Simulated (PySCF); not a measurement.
# AsH3: electronic structure in real space

For AsH3, the scripts below compute its lowest excited states, localise its valence orbitals, analyse its density (charges, bond critical points, surface potential), see where an electron leaves and enters and pull one bond apart with RHF, UHF and CASSCF.

The runs use PySCF 2.14.0; levels as typed in each script, gas phase, geometry from GFN2-xTB.

**The experiment to reproduce.**

The values below, all compiled in reference works, refer to gaseous AsH₃ unless AsD₃ is named. The equilibrium As–H distance from microwave and infrared spectroscopy is 1.511 Å, with an equilibrium H–As–H angle of 92.1° [7]; this geometry is the direct counterpart of an optimised structure. Other compiled distances are 152 pm [6] and 1.5192 ± 0.002 Å, the latter being the lower end of a reported range [5]. Other values for the angle are 91.8° [8] and 91.6° [9]. A rotational constant of 3.723 cm⁻¹ is also listed [15], but it is an old value and lies below the usual B₀, near 3.75 cm⁻¹. The dipole moment is given as 0.22 D [13], which agrees with the usual value, and as 0.20 D [14], which is slightly low. The ⁷⁵As quadrupole coupling constant e²Qq is −160.1 ± 0.4 MHz in AsH₃ and −165.9 ± 0.4 MHz in AsD₃ [13]. Both are old values, and later work on AsH₃ gives a magnitude larger by roughly 2 to 3 MHz, well outside the quoted uncertainty.

The fundamentals of AsH₃ are listed as ν₁ = 2116, ν₂ = 905, ν₃ = 2123 and ν₄ = 1003 cm⁻¹ [13]. A second set, from infrared and Raman spectra of the gas, has ν₁ = 2122, ν₂ = 906 and ν₄ = 1005 cm⁻¹ [12]. For ν₁ the lower value is the closer to modern work, while both values of ν₄ are a few cm⁻¹ too high. For AsD₃ the fundamentals are ν₁ = 1523, ν₂ = 660, ν₃ = 1529 and ν₄ = 714 cm⁻¹ [13]. Anharmonicity matters most for the stretches: harmonic frequencies should lie above the observed ones by roughly 90 cm⁻¹ in AsH₃ and by about half as much in AsD₃. Ultraviolet photoelectron spectroscopy gives two sets of energies for ionisation from the 2a₁ orbital, which leaves the ion in its ²A₁ state. The adiabatic values are 9.89 ± 0.01 and 10.06 ± 0.03 eV, and the vertical ones 10.51 ± 0.01 and 10.58 ± 0.02 eV [11]. The adiabatic pair thus differs by 0.17 eV, far more than the stated uncertainties. For the ²E ion state the adiabatic and vertical energies are 11.9 ± 0.1 and 12.9 ± 0.1 eV [11]. The ultraviolet absorption of the neutral molecule has a maximum at 183 nm [10]. The enthalpy of formation from the elements at 298 K is 15.88 kcal/mol [1], also given as 15.9 kcal/mol [2]; at 0 K it is 17.70 kcal/mol [3]. The standard molar entropy at 298.15 K is 222.78 J/(mol K) [4]. The dissociation energy of the H₂As–H bond is listed as 319.2 kJ/mol [10], which is best read as a bond enthalpy near room temperature. A static well depth would be higher by roughly 20 kJ/mol, mainly because zero-point energy is lost when the bond breaks.

Sources

[1] a printed reference work, on standard thermochemical properties of inorganic compounds
[2] a printed reference work, on standard thermodynamic properties of elements and inorganic compounds
[3] a printed reference work, on standard thermochemical data for arsenic and barium compounds
[4] a printed reference work, on thermodynamic functions of common elements and compounds
[5] a printed reference work, on bonding and structure of organoarsenic and organoantimony compounds
[6] a printed reference work, on bonding and hybridisation in main-group hydrides
[7] a printed reference work, on gas-phase structures of small inorganic molecules
[8] a printed reference work, on bond lengths and angles of gas-phase molecules
[9] a printed reference work, on XH stretching frequencies of simple hydrides
[10] a printed reference work, on structure and properties of AH3 type molecules
[11] a printed reference work, on ultraviolet photoelectron ionization energies of small molecules
[12] a printed reference work, on spectroscopy and analysis of organoarsenic and related compounds
[13] a printed reference work, on properties of arsenic, antimony and bismuth trihydrides
[14] a printed reference work, on dipole moments and liquid properties of inorganic substances
[15] a printed reference work, on rotational constants and geometries of four-atomic molecules

Compared below:

From NIST CCCBDB Release 22 (SRD 101), experimental dipoles, for the gas of AsH3: dipole moment 0.2 D.

The runs below are set against these values where they give the same quantity.

**1. The system as given**

SMILES `[AsH3]`, 4 atoms, charge 0, spin multiplicity 1.

Bond lengths: As1–H2 1.496 Å, As1–H3 1.496 Å, As1–H4 1.496 Å. Angles: H2–As1–H3 89.3°, H2–As1–H4 89.3°, H3–As1–H4 89.3°.

Geometry (Å):

```
atom    x (Å)    y (Å)    z (Å)
 As1   0.0000   0.0000  -0.0729
  H2   0.3144  -1.1723   0.8014
  H3   0.8581   0.8579   0.8020
  H4  -1.1720   0.3137   0.8022
```

**2. Excited states (B3LYP/cc-pvtz)**

File input.py:

```python
import numpy as np
from pyscf import gto, scf, dft, tdscf
from pyscf.scf import atom_ks, atom_hf
from scipy.linalg import block_diag

def solve(mol, dm0=None, hcore=None):
    mf = (dft.UKS if mol.spin else dft.RKS)(mol, xc='b3lyp')
    mf.grids.level = 3
    mf = mf.density_fit(auxbasis='def2-universal-jkfit')
    mf.conv_tol, mf.max_cycle = 1e-8, 80
    if hcore is not None:
        mf.get_hcore = lambda *args: hcore
    mf.kernel(dm0)
    if not mf.converged:
        mf = mf.newton().run(mf.mo_coeff, mf.mo_occ, max_cycle=30)
    assert mf.converged, 'SCF not converged'
    return mf

mol = gto.M(atom='''
As    -0.00002     0.00002    -0.07290
H      0.31435    -1.17234     0.80144
H      0.85815     0.85785     0.80198
H     -1.17198     0.31369     0.80222
''', basis='cc-pvtz', charge=0, spin=0, verbose=4)
mf = solve(mol)
td = mf.TDDFT()
td.nstates, td.singlet, td.conv_tol = 6, True, 1e-5
td.kernel()
td.analyze()
x, y = np.array([p[0] for p in td.xy]), np.array([p[1] + 0 * p[0] for p in td.xy])
f, mu = td.oscillator_strength(), td.transition_dipole()
nto = [td.get_nto(state=i + 1, verbose=4) for i in range(len(td.e))]
# spherically averaged free atoms, for the promolecule
atm = atom_ks.get_atm_nrks(mol, xc='b3lyp')
pro = block_diag(*[(atm[a[0]][2] * atm[a[0]][3]) @ atm[a[0]][2].T for a in mol._atom])
np.savez('result.npz', e=td.e, f=f, ok=td.converged, w=[n[0] for n in nto], nto=[n[1] for n in nto], x=x, y=y, c=mf.mo_coeff, occ=mf.mo_occ, eps=mf.mo_energy, pro=pro, mu=mu)
```

Started as:

```console
> OMP_NUM_THREADS=1 python input.py
```

Standard output:

```text
[ENV] PYSCF_TMPDIR <dir>
[ENV] PYSCF_MAX_MEMORY 1650
[INPUT] verbose = 4
[INPUT] num. atoms = 4
[INPUT] num. electrons = 36
[INPUT] charge = 0
[INPUT] spin (= nelec alpha-beta = 2S) = 0
[INPUT] symmetry False subgroup None
[INPUT] Mole.unit = angstrom
[INPUT] Symbol           X                Y                Z      unit          X                Y                Z       unit  Magmom
[INPUT]  1 As    -0.000020000000   0.000020000000  -0.072900000000 AA   -0.000037794522   0.000037794522  -0.137761034481 Bohr   0.0
[INPUT]  2 H      0.314350000000  -1.172340000000   0.801440000000 AA    0.594035407257  -2.215401524873   1.514502105271 Bohr   0.0
[INPUT]  3 H      0.858150000000   0.857850000000   0.801980000000 AA    1.621668473796   1.621101555958   1.515522557379 Bohr   0.0
[INPUT]  4 H     -1.171980000000   0.313690000000   0.802220000000 AA   -2.214721223468   0.592788188015   1.515976091649 Bohr   0.0

nuclear repulsion = 35.7766618616907
number of shells = 28
number of NR pGTOs = 159
number of NR cGTOs = 85
basis = cc-pvtz
ecp = {}

******** <class 'pyscf.df.df_jk.DFRKS'> ********
method = DFRKS
initial guess = minao
damping factor = 0
level_shift factor = 0
DIIS = <class 'pyscf.scf.diis.CDIIS'>
diis_start_cycle = 1
diis_space = 8
diis_damp = 0
SCF conv_tol = 1e-08
SCF conv_tol_grad = None
SCF max_cycles = 80
direct_scf = False
XC library pyscf.dft.libxc version 7.0.0
    S. Lehtola, C. Steigemann, M. J.T. Oliveira, and M. A.L. Marques.,  SoftwareX 7, 1–5 (2018)
XC functionals = b3lyp
    P. J. Stephens, F. J. Devlin, C. F. Chabalowski, and M. J. Frisch.,  J. Phys. Chem. 98, 11623 (1994)
radial grids:
    Treutler-Ahlrichs [JCP 102, 346 (1995); DOI:10.1063/1.469408] (M4) radial grids

becke partition: Becke, JCP 88, 2547 (1988); DOI:10.1063/1.454033
pruning grids: <function nwchem_prune at 0x70a5dcc6b600>
grids dens level: 3
symmetrized grids: False
atomic radii adjust function: <function treutler_atomic_radii_adjust at 0x70a5dcc6bba0>
small_rho_cutoff = 0
Set gradient conv threshold to 0.0001
Initial guess from minao.
tot grids = 49848
******** <class 'pyscf.df.df.DF'> ********
auxbasis = def2-universal-jkfit
init E= -2236.91389875342
  HOMO = -0.307618298124694  LUMO = -0.0231340507621423  gap/eV = 7.74121
cycle= 1 E= -2237.74547507599  delta_E= -0.832  |g|= 0.248  |ddm|=  1.5
  HOMO = -0.278590432574685  LUMO = 0.0182871647920095  gap/eV = 8.07845
cycle= 2 E= -2237.74940538933  delta_E= -0.00393  |g|= 0.159  |ddm|= 0.328
  HOMO = -0.283959885893508  LUMO = 0.0149174065574439  gap/eV = 8.13287
cycle= 3 E= -2237.75135860538  delta_E= -0.00195  |g|= 0.013  |ddm|= 0.115
  HOMO = -0.287648604289649  LUMO = 0.0127099567311005  gap/eV = 8.17317
cycle= 4 E= -2237.75139385399  delta_E= -3.52e-05  |g|= 0.00408  |ddm|= 0.0152
  HOMO = -0.286959729414775  LUMO = 0.0130845618935498  gap/eV = 8.16462
cycle= 5 E= -2237.75139826542  delta_E= -4.41e-06  |g|= 0.000877  |ddm|= 0.00422
  HOMO = -0.286998595670689  LUMO = 0.0130959111997254  gap/eV = 8.16599
cycle= 6 E= -2237.75139855687  delta_E= -2.91e-07  |g|= 4.88e-05  |ddm|= 0.00072
  HOMO = -0.286985556695969  LUMO = 0.0131027164597643  gap/eV = 8.16582
cycle= 7 E= -2237.7513985575  delta_E= -6.29e-10  |g|= 2.75e-06  |ddm|= 5.41e-05
  HOMO = -0.286985885929617  LUMO = 0.0131027013160312  gap/eV = 8.16583
Extra cycle  E= -2237.7513985575  delta_E= -4.09e-12  |g|= 2.03e-06  |ddm|= 6.42e-06
converged SCF energy = -2237.7513985575

******** <class 'pyscf.tdscf.rks.TDDFT'> for <class 'pyscf.df.df_jk.DFRKS'> ********
nstates = 6 singlet
deg_eia_thresh = 1.000e-03
wfnsym = None
conv_tol = 1e-05
eigh lindep = 1e-12
eigh level_shift = 0
eigh max_cycle = 100

Excitation energies (eV)
[7.39201262 7.39210912 7.59036867 8.98481711 9.56985676 9.56990969]

** Singlet excitation energies and oscillator strengths **
Excited State   1:      7.39201 eV    167.73 nm  f=0.0913
      16 -> 19       -0.10844
      17 -> 20       -0.10844
      18 -> 19        0.68288
Excited State   2:      7.39211 eV    167.73 nm  f=0.0913
      16 -> 20        0.10844
      17 -> 19       -0.10845
      18 -> 20        0.68287
Excited State   3:      7.59037 eV    163.34 nm  f=0.1766
      18 -> 21       -0.70164
Excited State   4:      8.98482 eV    137.99 nm  f=0.0000
      16 -> 19       -0.49431
      17 -> 20        0.49435
Excited State   5:      9.56986 eV    129.56 nm  f=0.0000
      16 -> 19        0.30743
      16 -> 20        0.17911
      17 -> 19       -0.17918
      17 -> 20        0.30743
      17 -> 21       -0.47689
Excited State   6:      9.56991 eV    129.56 nm  f=0.0000
      16 -> 19        0.17915
      16 -> 20       -0.30743
      16 -> 21       -0.47685
      17 -> 19        0.30749
      17 -> 20        0.17912

** Transition electric dipole moments (AU) **
state          X           Y           Z        Dip. S.      Osc.
  1        -0.1327     -0.6973     -0.0003      0.5039      0.0913
  2        -0.6973      0.1327      0.0002      0.5039      0.0913
  3         0.0002     -0.0003      0.9745      0.9497      0.1766
  4        -0.0000     -0.0000     -0.0000      0.0000      0.0000
  5         0.0002     -0.0016      0.0001      0.0000      0.0000
  6        -0.0017     -0.0001     -0.0001      0.0000      0.0000

** Transition velocity dipole moments (imaginary part, AU) **
state          X           Y           Z        Dip. S.      Osc.
  1        -0.0373     -0.1959     -0.0001      0.0398      0.0976
  2        -0.1960      0.0373      0.0001      0.0398      0.0976
  3         0.0000     -0.0001      0.2685      0.0721      0.1723
  4        -0.0000     -0.0000     -0.0000      0.0000      0.0000
  5         0.0006     -0.0056      0.0000      0.0000      0.0001
  6        -0.0057     -0.0005     -0.0000      0.0000      0.0001

** Transition magnetic dipole moments (imaginary part, AU) **
state          X           Y           Z
  1         0.7295     -0.1388     -0.0002
  2        -0.1388     -0.7295     -0.0002
  3         0.0000     -0.0000     -0.0000
  4         0.0002     -0.0003      0.9653
  5         0.3260      0.0320     -0.0001
  6         0.0320     -0.3261     -0.0001
State 1: 7.39201 eV  NTO largest component 0.9631634629644117
    occ-NTO: 0.986337 (MO #18)
    vir-NTO: 0.995171 (MO #19)
State 2: 7.39211 eV  NTO largest component 0.9633254986209334
    occ-NTO: 0.986164 (MO #18)
    vir-NTO: 0.995086 (MO #20)
State 3: 7.59037 eV  NTO largest component 0.985624191001345
    occ-NTO: 0.999965 (MO #18)
    vir-NTO: 0.999204 (MO #21)
State 4: 8.98482 eV  NTO largest component 0.5000397005997078
    occ-NTO: 0.972021 (MO #17)
    vir-NTO: 0.374068 (MO #19) + 0.926714 (MO #20)
State 5: 9.56986 eV  NTO largest component 0.7331147489978798
    occ-NTO: 0.976874 (MO #17)
    vir-NTO: 0.399865 (MO #19) + -0.438077 (MO #20) + 0.801733 (MO #21)
State 6: 9.56991 eV  NTO largest component 0.7309227610489447
    occ-NTO: 0.979631 (MO #16)
    vir-NTO: -0.389087 (MO #19) + 0.443295 (MO #20) + 0.804058 (MO #21)
Spherically averaged atomic KS for {'As', 'H'}

******** <class 'pyscf.scf.atom_ks.AtomSphAverageRKS'> ********
method = AtomSphAverageRKS
initial guess = vsap
damping factor = 0
level_shift factor = 0
diis_start_cycle = 1
diis_space = 12
SCF conv_tol = 1e-09
SCF conv_tol_grad = None
SCF max_cycles = 50
direct_scf = True
direct_scf_tol = 1e-13
XC library pyscf.dft.libxc version 7.0.0
    S. Lehtola, C. Steigemann, M. J.T. Oliveira, and M. A.L. Marques.,  SoftwareX 7, 1–5 (2018)
XC functionals = b3lyp
    P. J. Stephens, F. J. Devlin, C. F. Chabalowski, and M. J. Frisch.,  J. Phys. Chem. 98, 11623 (1994)
radial grids:
    Treutler-Ahlrichs [JCP 102, 346 (1995); DOI:10.1063/1.469408] (M4) radial grids

becke partition: Becke, JCP 88, 2547 (1988); DOI:10.1063/1.454033
pruning grids: <function nwchem_prune at 0x70a5dcc6b600>
grids dens level: 3
symmetrized grids: False
atomic radii adjust function: <function treutler_atomic_radii_adjust at 0x70a5dcc6bba0>
User specified grid scheme (100, 434)
small_rho_cutoff = 0
Set gradient conv threshold to 3.16228e-05
tot grids = 22928
init E= -2199.99770507486
cycle= 1 E= -2200.00415294623  delta_E= -0.00645  |g|=    0  |ddm|= 0.376
cycle= 2 E= -2200.00655375161  delta_E= -0.0024  |g|=    0  |ddm|= 0.328
cycle= 3 E= -2200.01557304383  delta_E= -0.00902  |g|=    0  |ddm|= 0.161
cycle= 4 E= -2200.01558467708  delta_E= -1.16e-05  |g|=    0  |ddm|= 0.0218
cycle= 5 E= -2200.01562166193  delta_E= -3.7e-05  |g|=    0  |ddm|= 0.0107
cycle= 6 E= -2200.01562172295  delta_E= -6.1e-08  |g|=    0  |ddm|= 0.00151
cycle= 7 E= -2200.01562191043  delta_E= -1.87e-07  |g|=    0  |ddm|= 0.000757
cycle= 8 E= -2200.01562191078  delta_E= -3.47e-10  |g|=    0  |ddm|= 0.000116
Extra cycle  E= -2200.01562191101  delta_E= -2.31e-10  |g|=    0  |ddm|= 9.95e-05
Atomic HF for atom  As  converged. SCF energy = -2200.01562191101

******** <class 'pyscf.scf.atom_ks.AtomSphAverageRKS'> ********
method = AtomSphAverageRKS
initial guess = vsap
damping factor = 0
level_shift factor = 0
diis_start_cycle = 1
diis_space = 12
SCF conv_tol = 1e-09
SCF conv_tol_grad = None
SCF max_cycles = 50
direct_scf = True
direct_scf_tol = 1e-13
XC library pyscf.dft.libxc version 7.0.0
    S. Lehtola, C. Steigemann, M. J.T. Oliveira, and M. A.L. Marques.,  SoftwareX 7, 1–5 (2018)
XC functionals = b3lyp
    P. J. Stephens, F. J. Devlin, C. F. Chabalowski, and M. J. Frisch.,  J. Phys. Chem. 98, 11623 (1994)
radial grids:
    Treutler-Ahlrichs [JCP 102, 346 (1995); DOI:10.1063/1.469408] (M4) radial grids

becke partition: Becke, JCP 88, 2547 (1988); DOI:10.1063/1.454033
pruning grids: <function nwchem_prune at 0x70a5dcc6b600>
grids dens level: 3
symmetrized grids: False
atomic radii adjust function: <function treutler_atomic_radii_adjust at 0x70a5dcc6bba0>
User specified grid scheme (100, 434)
small_rho_cutoff = 0
Set gradient conv threshold to 3.16228e-05
tot grids = 26240
init E= 35.3411335571513
cycle= 1 E= 35.329401673422  delta_E= -0.0117  |g|=    0  |ddm|= 0.296
cycle= 2 E= 35.3291977379878  delta_E= -0.000204  |g|=    0  |ddm|= 0.0349
cycle= 3 E= 35.3291936688516  delta_E= -4.07e-06  |g|=    0  |ddm|= 0.00502
cycle= 4 E= 35.3291935887961  delta_E= -8.01e-08  |g|=    0  |ddm|= 0.000701
cycle= 5 E= 35.3291935872179  delta_E= -1.58e-09  |g|=    0  |ddm|= 9.86e-05
cycle= 6 E= 35.3291935871919  delta_E= -2.6e-11  |g|=    0  |ddm|= 6.97e-06
Extra cycle  E= 35.3291935871863  delta_E= -5.63e-12  |g|=    0  |ddm|= 5.89e-06
Atomic HF for atom  H  converged. SCF energy = 35.3291935871863
```

Wall time 30 s (1 thread of Intel Xeon 6975P-C (Granite Rapids), shared host); peak memory 0.44 GiB.

The free atoms at the end serve only for the promolecule density; their printed energies are not used.

**3. Analysis of result.npz**

Full linear response singlet states:

```
state  energy (eV)      f  leading pair's weight
   S1         7.39  0.091                   0.96
   S2         7.39  0.091                   0.96
   S3         7.59  0.177                   0.99
   S4         8.98  0.000                   0.50
   S5         9.57  0.000                   0.73
   S6         9.57  0.000                   0.73
```

Natural transition orbitals.

7.59 eV (163 nm), f = 0.177 (bright); the leading pair carries 99 %; hole on As1 (78 %) and H2, H3 and H4 (8 % each), electron on As1 (50 %) and H2, H3 and H4 (17 % each); their centroids lie 0.6 Å apart. In canonical orbitals it is mainly HOMO → LUMO+2 (98 %). The HOMO–LUMO gap is 8.17 eV.

Unrelaxed difference density.

0.70 e is displaced in all, of which about 0.3 e passes between atoms: As1 (0.28 e) lose electrons and H2, H3 and H4 (0.09 e each) gain them. The state: 7.59 eV (163 nm), f = 0.177 (bright); the leading pair carries 99 %; hole on As1 (78 %) and H2, H3 and H4 (8 % each), electron on As1 (50 %) and H2, H3 and H4 (17 % each); their centroids lie 0.6 Å apart.

[end of part 1 of 4]
